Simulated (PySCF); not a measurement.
# TiBr₄: electronic structure in real space, part 4 of 4

For TiBr₄, the scripts below measure its response to a uniform field, compute its lowest excited states, localise its valence orbitals, analyse its density (charges, bond critical points, surface potential) and see where an electron leaves and enters.

PySCF 2.14.0; Gaussian basis, gas phase. Earlier steps stand in the parts before.

**10. Removing and adding an electron (PBE/def2-svp)**

Contents of input.py:

```python
import numpy as np
from pyscf import gto, scf, dft
from pyscf.scf import atom_ks, atom_hf
from scipy.linalg import block_diag

def solve(mol, dm0=None, hcore=None):
    mf = (dft.UKS if mol.spin else dft.RKS)(mol, xc='pbe')
    mf.grids.level = 3
    mf = mf.density_fit(auxbasis='def2-universal-jkfit')
    mf.conv_tol, mf.max_cycle = 1e-8, 80
    if hcore is not None:
        mf.get_hcore = lambda *args: hcore
    mf.kernel(dm0)
    if not mf.converged:
        mf = mf.newton().run(mf.mo_coeff, mf.mo_occ, max_cycle=30)
    assert mf.converged, 'SCF not converged'
    return mf

mol = gto.M(atom='''
Br    -1.35261     1.87133    -0.39583
Ti    -0.00017     0.00004    -0.00004
Br    -1.35259    -1.87135     0.39585
Br     1.35266     0.39585     1.87128
Br     1.35265    -0.39586    -1.87128
''', basis='def2-svp', charge=0, spin=0, verbose=4)
mf = solve(mol)
out = dict(e0=mf.e_tot, dm0=mf.make_rdm1(), c=mf.mo_coeff, occ=mf.mo_occ, eps=mf.mo_energy)
for name, dq, spin in [('cation', 1, 1), ('anion', -1, 1)]:
    ion = mol.copy().set(charge=mol.charge + dq, spin=spin).build()
    mi = solve(ion)
    if spin and dq > 0 and mol.nao < 130:
        c, _, stable, _ = mi.stability(return_status=True)
        if not stable:
            mi = solve(ion, mi.make_rdm1(c, mi.mo_occ))
    print(name, 'vertical energy change / eV', (mi.e_tot - mf.e_tot) * 27.211386)
    out.update({'e_' + name: mi.e_tot, 'dm_' + name: mi.make_rdm1(), 's2_' + name: mi.spin_square()[0], 'eps_' + name: mi.mo_energy, 'occ_' + name: mi.mo_occ})
# spherically averaged free atoms, for the promolecule
atm = atom_ks.get_atm_nrks(mol, xc='pbe')
pro = block_diag(*[(atm[a[0]][2] * atm[a[0]][3]) @ atm[a[0]][2].T for a in mol._atom])
np.savez('result.npz', pro=pro, **out)
```

Started as:

```console
$ OMP_NUM_THREADS=1 python input.py
```

Output:

```text
[ENV] PYSCF_TMPDIR <dir>
[ENV] PYSCF_MAX_MEMORY 1650
[INPUT] verbose = 4
[INPUT] num. atoms = 5
[INPUT] num. electrons = 162
[INPUT] charge = 0
[INPUT] spin (= nelec alpha-beta = 2S) = 0
[INPUT] symmetry False subgroup None
[INPUT] Mole.unit = angstrom
[INPUT] Symbol           X                Y                Z      unit          X                Y                Z       unit  Magmom
[INPUT]  1 Br    -1.352610000000   1.871330000000  -0.395830000000 AA   -2.556062453348   3.536301188682  -0.748010291887 Bohr   0.0
[INPUT]  2 Ti    -0.000170000000   0.000040000000  -0.000040000000 AA   -0.000321253441   0.000075589045  -0.000075589045 Bohr   0.0
[INPUT]  3 Br    -1.352590000000  -1.871350000000   0.395850000000 AA   -2.556024658825  -3.536338983205   0.748048086409 Bohr   0.0
[INPUT]  4 Br     1.352660000000   0.395850000000   1.871280000000 AA    2.556156939654   0.748048086409   3.536206702376 Bohr   0.0
[INPUT]  5 Br     1.352650000000  -0.395860000000  -1.871280000000 AA    2.556138042393  -0.748066983670  -3.536206702376 Bohr   0.0

nuclear repulsion = 1712.43120740483
number of shells = 59
number of NR pGTOs = 369
number of NR cGTOs = 159
basis = def2-svp
ecp = {}

******** <class 'pyscf.df.df_jk.DFRKS'> ********
method = DFRKS
initial guess = minao
damping factor = 0
level_shift factor = 0
DIIS = <class 'pyscf.scf.diis.CDIIS'>
diis_start_cycle = 1
diis_space = 8
diis_damp = 0
SCF conv_tol = 1e-08
SCF conv_tol_grad = None
SCF max_cycles = 80
direct_scf = False
XC library pyscf.dft.libxc version 7.0.0
    S. Lehtola, C. Steigemann, M. J.T. Oliveira, and M. A.L. Marques.,  SoftwareX 7, 1–5 (2018)
XC functionals = pbe
    J. P. Perdew, K. Burke, and M. Ernzerhof.,  Phys. Rev. Lett. 77, 3865 (1996)
    J. P. Perdew, K. Burke, and M. Ernzerhof.,  Phys. Rev. Lett. 78, 1396 (1997)
    J. P. Perdew, K. Burke, and M. Ernzerhof.,  Phys. Rev. Lett. 77, 3865 (1996)
    J. P. Perdew, K. Burke, and M. Ernzerhof.,  Phys. Rev. Lett. 78, 1396 (1997)
radial grids:
    Treutler-Ahlrichs [JCP 102, 346 (1995); DOI:10.1063/1.469408] (M4) radial grids

becke partition: Becke, JCP 88, 2547 (1988); DOI:10.1063/1.454033
pruning grids: <function nwchem_prune at 0x7f24b4f9b600>
grids dens level: 3
symmetrized grids: False
atomic radii adjust function: <function treutler_atomic_radii_adjust at 0x7f24b4f9bba0>
small_rho_cutoff = 0
Set gradient conv threshold to 0.0001
Initial guess from minao.
tot grids = 102600
init E= -11139.3548729808
[... the frontier-level lines of each cycle are left out ...]
cycle= 1 E= -11143.2224111853  delta_E= -3.87  |g|= 0.387  |ddm|= 3.13
cycle= 2 E= -11141.1733162641  delta_E= 2.05  |g|= 3.44  |ddm|= 1.93
cycle= 3 E= -11143.2434244472  delta_E= -2.07  |g|= 0.212  |ddm|= 1.64
cycle= 4 E= -11143.250817002  delta_E= -0.00739  |g|= 0.104  |ddm|= 0.206
cycle= 5 E= -11143.2534029983  delta_E= -0.00259  |g|= 0.0323  |ddm|= 0.102
cycle= 6 E= -11143.253671927  delta_E= -0.000269  |g|= 0.00637  |ddm|= 0.0286
cycle= 7 E= -11143.2536819158  delta_E= -9.99e-06  |g|= 0.00132  |ddm|= 0.00398
cycle= 8 E= -11143.2536823887  delta_E= -4.73e-07  |g|= 4.43e-05  |ddm|= 0.00107
cycle= 9 E= -11143.2536823886  delta_E= 1.16e-10  |g|= 4.64e-05  |ddm|= 0.000134
Extra cycle  E= -11143.2536823842  delta_E= 4.39e-09  |g|= 0.000118  |ddm|= 0.00025
converged SCF energy = -11143.2536823842

******** <class 'pyscf.df.df_jk.DFUKS'> ********
method = DFUKS
initial guess = minao
damping factor = 0
level_shift factor = 0
DIIS = <class 'pyscf.scf.diis.CDIIS'>
diis_start_cycle = 1
diis_space = 8
diis_damp = 0
SCF conv_tol = 1e-08
SCF conv_tol_grad = None
SCF max_cycles = 80
direct_scf = False
number electrons alpha = 81  beta = 80
XC library pyscf.dft.libxc version 7.0.0
    S. Lehtola, C. Steigemann, M. J.T. Oliveira, and M. A.L. Marques.,  SoftwareX 7, 1–5 (2018)
XC functionals = pbe
    J. P. Perdew, K. Burke, and M. Ernzerhof.,  Phys. Rev. Lett. 77, 3865 (1996)
    J. P. Perdew, K. Burke, and M. Ernzerhof.,  Phys. Rev. Lett. 78, 1396 (1997)
    J. P. Perdew, K. Burke, and M. Ernzerhof.,  Phys. Rev. Lett. 77, 3865 (1996)
    J. P. Perdew, K. Burke, and M. Ernzerhof.,  Phys. Rev. Lett. 78, 1396 (1997)
radial grids:
    Treutler-Ahlrichs [JCP 102, 346 (1995); DOI:10.1063/1.469408] (M4) radial grids

becke partition: Becke, JCP 88, 2547 (1988); DOI:10.1063/1.454033
pruning grids: <function nwchem_prune at 0x7f24b4f9b600>
grids dens level: 3
symmetrized grids: False
atomic radii adjust function: <function treutler_atomic_radii_adjust at 0x7f24b4f9bba0>
small_rho_cutoff = 0
Set gradient conv threshold to 0.0001
tot grids = 102600
init E= -11139.3548729808



cycle= 1 E= -11142.8511276445  delta_E= -3.5  |g|= 0.301  |ddm|=  2.3
cycle= 2 E= -11137.7589320997  delta_E= 5.09  |g|= 3.64  |ddm|= 2.37
cycle= 3 E= -11142.7527320119  delta_E= -4.99  |g|= 0.462  |ddm|= 1.73
cycle= 4 E= -11142.7257598849  delta_E= 0.027  |g|= 0.479  |ddm|= 1.35



cycle= 5 E= -11142.8723555153  delta_E= -0.147  |g|= 0.128  |ddm|= 0.696
cycle= 6 E= -11142.8330092567  delta_E= 0.0393  |g|= 0.24  |ddm|=  1.2
cycle= 7 E= -11142.8648503449  delta_E= -0.0318  |g|= 0.158  |ddm|= 1.21


...
XC functionals = pbe
    J. P. Perdew, K. Burke, and M. Ernzerhof.,  Phys. Rev. Lett. 77, 3865 (1996)
    J. P. Perdew, K. Burke, and M. Ernzerhof.,  Phys. Rev. Lett. 78, 1396 (1997)
    J. P. Perdew, K. Burke, and M. Ernzerhof.,  Phys. Rev. Lett. 77, 3865 (1996)
    J. P. Perdew, K. Burke, and M. Ernzerhof.,  Phys. Rev. Lett. 78, 1396 (1997)
radial grids:
    Treutler-Ahlrichs [JCP 102, 346 (1995); DOI:10.1063/1.469408] (M4) radial grids

becke partition: Becke, JCP 88, 2547 (1988); DOI:10.1063/1.454033
pruning grids: <function nwchem_prune at 0x7f24b4f9b600>
grids dens level: 3
symmetrized grids: False
atomic radii adjust function: <function treutler_atomic_radii_adjust at 0x7f24b4f9bba0>
small_rho_cutoff = 0
Set gradient conv threshold to 0.0001
tot grids = 102600
init E= -11139.3548729808




cycle= 1 E= -11143.2290413747  delta_E= -3.87  |g|= 0.41  |ddm|= 2.28


cycle= 2 E= -11142.2026396704  delta_E= 1.03  |g|= 1.06  |ddm|= 5.15
cycle= 3 E= -11142.8993649771  delta_E= -0.697  |g|= 0.956  |ddm|= 5.19
cycle= 4 E= -11143.0641837317  delta_E= -0.165  |g|= 0.727  |ddm|= 1.29
cycle= 5 E= -11143.0716557376  delta_E= -0.00747  |g|= 0.715  |ddm|= 0.00884
cycle= 6 E= -11143.2688058539  delta_E= -0.197  |g|= 0.314  |ddm|= 0.29
cycle= 7 E= -11143.3215421618  delta_E= -0.0527  |g|= 0.0222  |ddm|= 0.259
cycle= 8 E= -11143.3217527749  delta_E= -0.000211  |g|= 0.00744  |ddm|= 0.0558
cycle= 9 E= -11143.3217309532  delta_E= 2.18e-05  |g|= 0.00772  |ddm|= 0.0892
cycle= 10 E= -11143.3217674632  delta_E= -3.65e-05  |g|= 0.00363  |ddm|= 0.069
cycle= 11 E= -11143.321775938  delta_E= -8.47e-06  |g|= 0.000223  |ddm|= 0.0122
cycle= 12 E= -11143.3217759724  delta_E= -3.44e-08  |g|= 6.54e-05  |ddm|= 0.000494
cycle= 13 E= -11143.321775973  delta_E= -5.62e-10  |g|= 5.69e-05  |ddm|= 0.000154
Extra cycle  E= -11143.3217759511  delta_E= 2.19e-08  |g|= 0.000199  |ddm|= 0.000272
converged SCF energy = -11143.3217759511  <S^2> = 0.75439109  2S+1 = 2.0043863
anion vertical energy change / eV -1.8529203342876523
Spherically averaged atomic KS for {'Br', 'Ti'}

******** <class 'pyscf.scf.atom_ks.AtomSphAverageRKS'> ********
method = AtomSphAverageRKS
initial guess = vsap
damping factor = 0
level_shift factor = 0
diis_start_cycle = 1
diis_space = 12
SCF conv_tol = 1e-09
SCF conv_tol_grad = None
SCF max_cycles = 50
direct_scf = True
direct_scf_tol = 1e-13
XC library pyscf.dft.libxc version 7.0.0
    S. Lehtola, C. Steigemann, M. J.T. Oliveira, and M. A.L. Marques.,  SoftwareX 7, 1–5 (2018)
XC functionals = pbe
    J. P. Perdew, K. Burke, and M. Ernzerhof.,  Phys. Rev. Lett. 77, 3865 (1996)
    J. P. Perdew, K. Burke, and M. Ernzerhof.,  Phys. Rev. Lett. 78, 1396 (1997)
    J. P. Perdew, K. Burke, and M. Ernzerhof.,  Phys. Rev. Lett. 77, 3865 (1996)
    J. P. Perdew, K. Burke, and M. Ernzerhof.,  Phys. Rev. Lett. 78, 1396 (1997)
radial grids:
    Treutler-Ahlrichs [JCP 102, 346 (1995); DOI:10.1063/1.469408] (M4) radial grids

becke partition: Becke, JCP 88, 2547 (1988); DOI:10.1063/1.454033
pruning grids: <function nwchem_prune at 0x7f24b4f9b600>
grids dens level: 3
symmetrized grids: False
atomic radii adjust function: <function treutler_atomic_radii_adjust at 0x7f24b4f9bba0>
User specified grid scheme (100, 434)
small_rho_cutoff = 0
Set gradient conv threshold to 3.16228e-05
tot grids = 22928
init E= -860.961491592653
cycle= 1 E= -860.963787630508  delta_E= -0.0023  |g|=    0  |ddm|= 0.215
cycle= 2 E= -860.964604872673  delta_E= -0.000817  |g|=    0  |ddm|= 0.267
cycle= 3 E= -860.969045352276  delta_E= -0.00444  |g|=    0  |ddm|= 0.152
cycle= 4 E= -860.969049355833  delta_E= -4e-06  |g|=    0  |ddm|= 0.0238
cycle= 5 E= -860.969062595743  delta_E= -1.32e-05  |g|=    0  |ddm|= 0.011
cycle= 6 E= -860.96906262673  delta_E= -3.1e-08  |g|=    0  |ddm|= 0.0013
cycle= 7 E= -860.969062750622  delta_E= -1.24e-07  |g|=    0  |ddm|= 0.000796
cycle= 8 E= -860.969062750821  delta_E= -1.99e-10  |g|=    0  |ddm|= 0.000172
Extra cycle  E= -860.969062750931  delta_E= -1.11e-10  |g|=    0  |ddm|= 0.00014
Atomic HF for atom  Br  converged. SCF energy = -860.969062750931

******** <class 'pyscf.scf.atom_ks.AtomSphAverageRKS'> ********
method = AtomSphAverageRKS
initial guess = vsap
damping factor = 0
level_shift factor = 0
diis_start_cycle = 1
diis_space = 12
SCF conv_tol = 1e-09
SCF conv_tol_grad = None
SCF max_cycles = 50
direct_scf = True
direct_scf_tol = 1e-13
XC library pyscf.dft.libxc version 7.0.0
    S. Lehtola, C. Steigemann, M. J.T. Oliveira, and M. A.L. Marques.,  SoftwareX 7, 1–5 (2018)
XC functionals = pbe
    J. P. Perdew, K. Burke, and M. Ernzerhof.,  Phys. Rev. Lett. 77, 3865 (1996)
    J. P. Perdew, K. Burke, and M. Ernzerhof.,  Phys. Rev. Lett. 78, 1396 (1997)
    J. P. Perdew, K. Burke, and M. Ernzerhof.,  Phys. Rev. Lett. 77, 3865 (1996)
    J. P. Perdew, K. Burke, and M. Ernzerhof.,  Phys. Rev. Lett. 78, 1396 (1997)
radial grids:
    Treutler-Ahlrichs [JCP 102, 346 (1995); DOI:10.1063/1.469408] (M4) radial grids

becke partition: Becke, JCP 88, 2547 (1988); DOI:10.1063/1.454033
pruning grids: <function nwchem_prune at 0x7f24b4f9b600>
grids dens level: 3
symmetrized grids: False
atomic radii adjust function: <function treutler_atomic_radii_adjust at 0x7f24b4f9bba0>
User specified grid scheme (100, 434)
small_rho_cutoff = 0
Set gradient conv threshold to 3.16228e-05
tot grids = 23144
init E= 863.500063874165
cycle= 1 E= 863.493681390385  delta_E= -0.00638  |g|=    0  |ddm|= 1.29
cycle= 2 E= 863.491704133121  delta_E= -0.00198  |g|=    0  |ddm|= 0.573
cycle= 3 E= 863.48991594665  delta_E= -0.00179  |g|=    0  |ddm|= 0.257
cycle= 4 E= 863.489866524156  delta_E= -4.94e-05  |g|=    0  |ddm|= 0.0817
cycle= 5 E= 863.48982351231  delta_E= -4.3e-05  |g|=    0  |ddm|= 0.0403
cycle= 6 E= 863.489822320057  delta_E= -1.19e-06  |g|=    0  |ddm|= 0.0125
cycle= 7 E= 863.489821290926  delta_E= -1.03e-06  |g|=    0  |ddm|= 0.00625
cycle= 8 E= 863.489821262235  delta_E= -2.87e-08  |g|=    0  |ddm|= 0.00194
cycle= 9 E= 863.489821237501  delta_E= -2.47e-08  |g|=    0  |ddm|= 0.000969
cycle= 10 E= 863.489821236809  delta_E= -6.92e-10  |g|=    0  |ddm|= 0.0003
Extra cycle  E= 863.489821236481  delta_E= -3.29e-10  |g|=    0  |ddm|= 0.000207
Atomic HF for atom  Ti  converged. SCF energy = 863.489821236481
```

It took 9 min on 1 thread of AMD EPYC 7R43 (Zen 3), shared host; peak memory 0.68 GiB.

**11. What came out**

What follows sums up all 4 parts.

```
                                                 quantity            value
         polarisability along the field (wB97X/def2-svpd)      129.9 bohr³
                lowest singlet excitation (PBE0/def2-svp)          3.37 eV
localised occupied orbitals above −45 eV (PBE0/def2-tzvp)               19
                            dipole moment (BLYP/def2-svp)           0.00 D
                               HOMO, LUMO (BLYP/def2-svp)  -7.16, -4.32 eV
```

At BLYP/def2-svp: The highest Hirshfeld charge is on Ti2 (+0.26 e), the lowest on Br1, Br3, Br4 and Br5 (−0.07 e). All values hold at the given geometry, in the gas phase.
